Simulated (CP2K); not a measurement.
**CHF3 (trifluoromethane): AM1**

What is the vertical singlet–triplet gap of CHF3 (trifluoromethane) at AM1? 

Program for the calculation: CP2K 2026.2.

**What is known from experiment.**

Trifluoromethane (CHF₃), free molecule: measured properties

The values refer to the CHF₃ molecule in the gas, except for one set of distances and angles taken in the dense fluid. The rotational constant perpendicular to the symmetry axis is 10348.74 MHz, from a compilation of rotational spectroscopy [11]. Reference works give the electric dipole moment as 1.651 D [10], 1.65 D [9] and 5.51 × 10⁻³⁰ C m [8], which are the same value within rounding.

For the geometry, an earlier gas-phase electron diffraction experiment, quoted in a later paper, gave C–F = 1.3284 ± 0.0031 Å, H–C = 1.091 ± 0.014 Å and an F–C–F angle of 108.58 ± 0.44° [6]. A compiled value of that angle is 108.6° [7].

The later paper itself combined neutron and hard X-ray diffraction on the fluid around its critical point, at tens of bar and between about 25 and 60 °C. It found C–F = 1.327 Å and H–C = 1.088 Å, with nonbonded distances of 2.153 Å for F···F and 1.995 Å for H···F [6]. Both bond lengths agree with the electron diffraction results within the uncertainties of the latter. The angles in the fluid, F–C–F = 108.4° and H–C–F = 111.0°, were not refined directly but derived from the maxima of the distance distributions [6]. The H–C–F angle is about half a degree wider than exact threefold symmetry would allow with that F–C–F angle, so the two are better not imposed together on a rigid model.

The compiled first ionisation energy is 13.86 eV [1]. X-ray photoelectron spectroscopy of the free molecule gives core-level binding energies of 299.1 ± 0.2 eV for C 1s, from work of 1970, and 694.1 ± 0.2 eV for F 1s [5]. The mean static polarisability, obtained from the dielectric constant, is 3.97 × 10⁻⁴⁰ C² m² J⁻¹ [8]; it includes the vibrational (atomic) contribution and is therefore larger than a purely electronic polarisability.

Two compiled standard enthalpies of formation of the gas, −697.51 kJ/mol [2] and −695.4 kJ/mol [4], differ by 2.1 kJ/mol. The CF₃ deformation ν₃ is listed at 697 cm⁻¹ [12], an old value but close to the modern one of roughly 700 cm⁻¹.

The remaining values are doubtful. An older compiled heat of formation, −164.5 kcal/mol [3], is some 7 to 9 kJ/mol less negative than the two above. The atomisation enthalpy from the same work, 444.6 kcal/mol [3], is tied to that heat of formation and is therefore likely to be about 2 kcal/mol too small. Zero-point energy, roughly 16 kcal/mol in this molecule, also lowers the atomisation enthalpy relative to a static electronic calculation. The C–F stretching mode ν₂ is listed at 1117 cm⁻¹ [12], an old value well below the modern one of roughly 1140 cm⁻¹, and is a poor reference for a computed frequency.

Sources

[1] a printed reference work, on gas-phase proton affinities and ionisation energies
[2] a printed reference work, on standard thermodynamic data of inorganic and organic substances
[3] a printed reference work, on atomization energies and formation heats of organic molecules
[4] a printed reference work, on standard thermodynamic properties of carbon compounds
[5] a printed reference work, on core-level binding energies of small gas molecules
[6] "The structure of fluid trifluoromethane and methylfluoride" (2000, arXiv:cond-mat/0006157)
[7] a printed reference work, on bond angles and electron pair repulsion in molecules
[8] a printed reference work, on molecular polarisabilities and hyperpolarisabilities of small molecules
[9] a printed reference work, on gas-phase electric dipole moments of small molecules
[10] a printed reference work, on electric dipole moments of small molecules
[11] a printed reference work, on rotational energy levels of symmetric rotor molecules
[12] a printed reference work, on photoelectron spectra of fluoromethanes and halogenated ethane

This is context; the session makes no direct comparison.

## (1) The system as given

The species is CHF3 (5 atoms), meant as a singlet with charge 0. SMILES: `FC(F)F`. The coordinates come from a GFN2-xTB relaxation.

Bond lengths: F1–C2 1.328 Å, C2–F3 1.328 Å, C2–F4 1.328 Å, C2–H5 1.104 Å. Angles: F1–C2–F3 108.4°, F1–C2–F4 108.4°, F3–C2–F4 108.4°, F1–C2–H5 110.5°, F3–C2–H5 110.5°, F4–C2–H5 110.5°.

## (2) The energy at AM1

The input, gas.inp:

```
&GLOBAL
   PROJECT_NAME gas
   RUN_TYPE ENERGY
   PRINT_LEVEL MEDIUM
&END GLOBAL

&FORCE_EVAL
   METHOD QUICKSTEP
   &DFT
      CHARGE 0
      MULTIPLICITY 1
      &QS
         METHOD AM1
         EPS_DEFAULT 1.0E-10
         &SE
            &COULOMB
               CUTOFF [angstrom] 50
               RC_RANGE [angstrom] 0
            &END COULOMB
            &EXCHANGE
               CUTOFF [angstrom] 50
               RC_RANGE [angstrom] 0
            &END EXCHANGE
         &END SE
      &END QS
      &POISSON
         PERIODIC NONE
         POISSON_SOLVER ANALYTIC
      &END POISSON
      &SCF
         SCF_GUESS ATOMIC
         EPS_SCF 1.0E-07
         MAX_SCF 30
         &OT ON
            MINIMIZER DIIS
            PRECONDITIONER FULL_SINGLE_INVERSE
         &END OT
         &OUTER_SCF
            EPS_SCF 1.0E-07
            MAX_SCF 5
         &END OUTER_SCF
      &END SCF
      &PRINT
         &MOMENTS
            PERIODIC F
            REFERENCE COM
            MAX_MOMENT 1
         &END MOMENTS
         &MO_CUBES
            NLUMO 5
            NHOMO -1
            WRITE_CUBE F
         &END MO_CUBES
         &HIRSHFELD OFF
         &END HIRSHFELD
      &END PRINT
   &END DFT
   &SUBSYS
      &CELL
         ABC [angstrom] 9.8 9.9 10.1
         PERIODIC NONE
      &END CELL
      &COORD
         UNIT bohr
         F     -1.2617134    -0.6281261     2.0315690
         C      0.0358103     0.1031979     0.0128501
         F      1.9698883    -1.4644055    -0.2974807
         F     -1.4574891    -0.0732647    -1.9962878
         H      0.7135039     2.0626172     0.2493494
      &END COORD
      &TOPOLOGY
         &CENTER_COORDINATES
         &END CENTER_COORDINATES
      &END TOPOLOGY
   &END SUBSYS
&END FORCE_EVAL
```

Started as:

```sh
OMP_NUM_THREADS=1 cp2k.psmp gas.inp > gas.out
```

The program printed:

```text
CP2K| version string:                                       CP2K version 2026.2
[...]
 GLOBAL| Method name                                                        CP2K
[...]
 GLOBAL| Run type                                                         ENERGY
[...]
                             - Atoms:                                          5
[...]
                             - Spherical basis functions:                     17
[...]
 Number of electrons:                                                         26
[...]
     1 OT DIIS     0.80E-01    0.0     0.45955813       -54.4833739908 -5.45E+01
[...]
    15 OT DIIS     0.80E-01    0.0     0.00000009       -58.7424107537 -6.47E-13
  *** SCF run converged in    15 steps ***
  Core-core repulsion energy [eV]:                           1844.42666844898235
  Core Hamiltonian energy [eV]:                             -2675.47283748889549
  Two-electron integral energy [eV]:                        -1534.83223727858240
  Electronic energy [eV]:                                   -3442.88895612818624
  Total energy [eV]:                                        -1598.46228767920434
  Atomic reference energy [eV]:                              1591.21126115895458
  Heat of formation [kcal/mol]:                              -167.21265714881363
[...]
 SE_DIPOLE| Moment [Debye]         -0.54760511      -1.58126053      -0.19290292
 SE_DIPOLE| Derivative [a.u.]       0.00000000       0.00000000       0.00000000
 *** WARNING in qs_scf_post_se.F:140 :: Printing of MO cube files not ***
 *** implemented for Semi-Empirical method.                           ***
 ENERGY| Total FORCE_EVAL ( QS ) energy [hartree]            -58.742410753728414
[...]
```

Run time: 0.59 s. Hardware: 1 thread of Arm Neoverse V1, shared host.

## (3) The triplet

The input, calc.inp:

```
&force_eval
 method QUICKSTEP
 &dft
  multiplicity 3
  uks T
  # Quickstep
  &qs
   method AM1
   eps_default 1.0E-10
   &se
    &coulomb
     cutoff [angstrom] 50
     rc_range [angstrom] 0
    &end coulomb
    &exchange
     cutoff [angstrom] 50
     rc_range [angstrom] 0
    &end exchange
   &end se
  &end qs
  &poisson
   periodic NONE
   poisson_solver ANALYTIC
  &end poisson
  &scf
   scf_guess ATOMIC
   eps_scf 1.0E-07
   max_scf 80
   added_mos 8
   &diagonalization
    algorithm STANDARD
   &end diagonalization
   &mixing
    method DIRECT_P_MIXING
    alpha 0.4
   &end mixing
  &end scf
  &print
   &moments
    periodic F
    reference COM
    max_moment 1
   &end moments
   &mo ON
    energies T
    occupation_numbers T
    ndigits 6
    &each
     qs_scf 0
    &end each
    add_last NUMERIC
   &end mo
   &hirshfeld OFF
   &end hirshfeld
  &end print
 &end dft
 &subsys
  &cell
   abc 9.8 9.9 10.1
   periodic NONE
  &end cell
  &coord
   UNIT bohr
   F     -1.2617134    -0.6281261     2.0315690
   C      0.0358103     0.1031979     0.0128501
   F      1.9698883    -1.4644055    -0.2974807
   F     -1.4574891    -0.0732647    -1.9962878
   H      0.7135039     2.0626172     0.2493494
  &end coord
  &topology
   &center_coordinates
   &end center_coordinates
  &end topology
 &end subsys
&end force_eval

&global
 project calc
 run_type ENERGY
 print_level MEDIUM
&end global
```

Started as:

```sh
OMP_NUM_THREADS=1 cp2k.psmp -i calc.inp > calc.out 2>&1
```

The program printed:

```text
CP2K| version string:                                       CP2K version 2026.2
[...]
 GLOBAL| Method name                                                        CP2K
[...]
 GLOBAL| Run type                                                         ENERGY
[...]
 *** WARNING in qs_environment.F:2191 :: More ADDED_MOs requested for beta ***
 *** spin than available.                                                  ***
 *** WARNING in qs_environment.F:2210 :: More added MOs requested than     ***
 *** available. The full set of unoccupied MOs will be used. Use           ***
 *** 'ADDED_MOS -1' to always use all available MOs and to get rid of this ***
[...]
                             - Atoms:                                          5
[...]
                             - Spherical basis functions:                     17
[...]
 Number of electrons:                                                         14
[...]
     1 P_Mix/Diag. 0.40E+00    0.0     0.49613357       -54.4334080513 -5.44E+01
[...]
    29 DIIS/Diag.  0.68E-07    0.0     0.00000005       -58.5312300965 -2.27E-13
  *** SCF run converged in    29 steps ***
  Core-core repulsion energy [eV]:                           1844.42666844898235
  Core Hamiltonian energy [eV]:                             -2649.51511098323044
  Two-electron integral energy [eV]:                        -1575.25465443424923
  Electronic energy [eV]:                                   -3437.14243820035517
  Total energy [eV]:                                        -1592.71576975137282
  Atomic reference energy [eV]:                              1591.21126115895458
  Heat of formation [kcal/mol]:                               -34.69479510782587
[...]
 SE_DIPOLE| Moment [Debye]          0.14872234       0.43163297       0.05078377
 SE_DIPOLE| Derivative [a.u.]       0.00000000       0.00000000       0.00000000
 ENERGY| Total FORCE_EVAL ( QS ) energy [hartree]            -58.531230096466587
[...]
```

Run time: 0.31 s. Hardware: 1 thread of Arm Neoverse V1, shared host.

## (4) What came out

Level: AM1.

| quantity | value |
| --- | --- |
| singlet: total energy | -58.74241 Eh |
| singlet: dipole moment | 1.68 D |
| singlet: heat of formation | -167.2 kcal/mol |
| triplet: total energy | -58.53123 Eh |
| triplet: dipole moment | 0.46 D |
| triplet: HOMO energy (highest over α and β) | -7.76 eV |
| triplet: LUMO energy (lowest over α and β) | -3.77 eV |
| triplet: heat of formation | -34.7 kcal/mol |
| vertical energy of the triplet above the singlet | 5.747 eV |

At this shape the triplet lies 5.75 eV (554 kJ/mol) above the singlet.
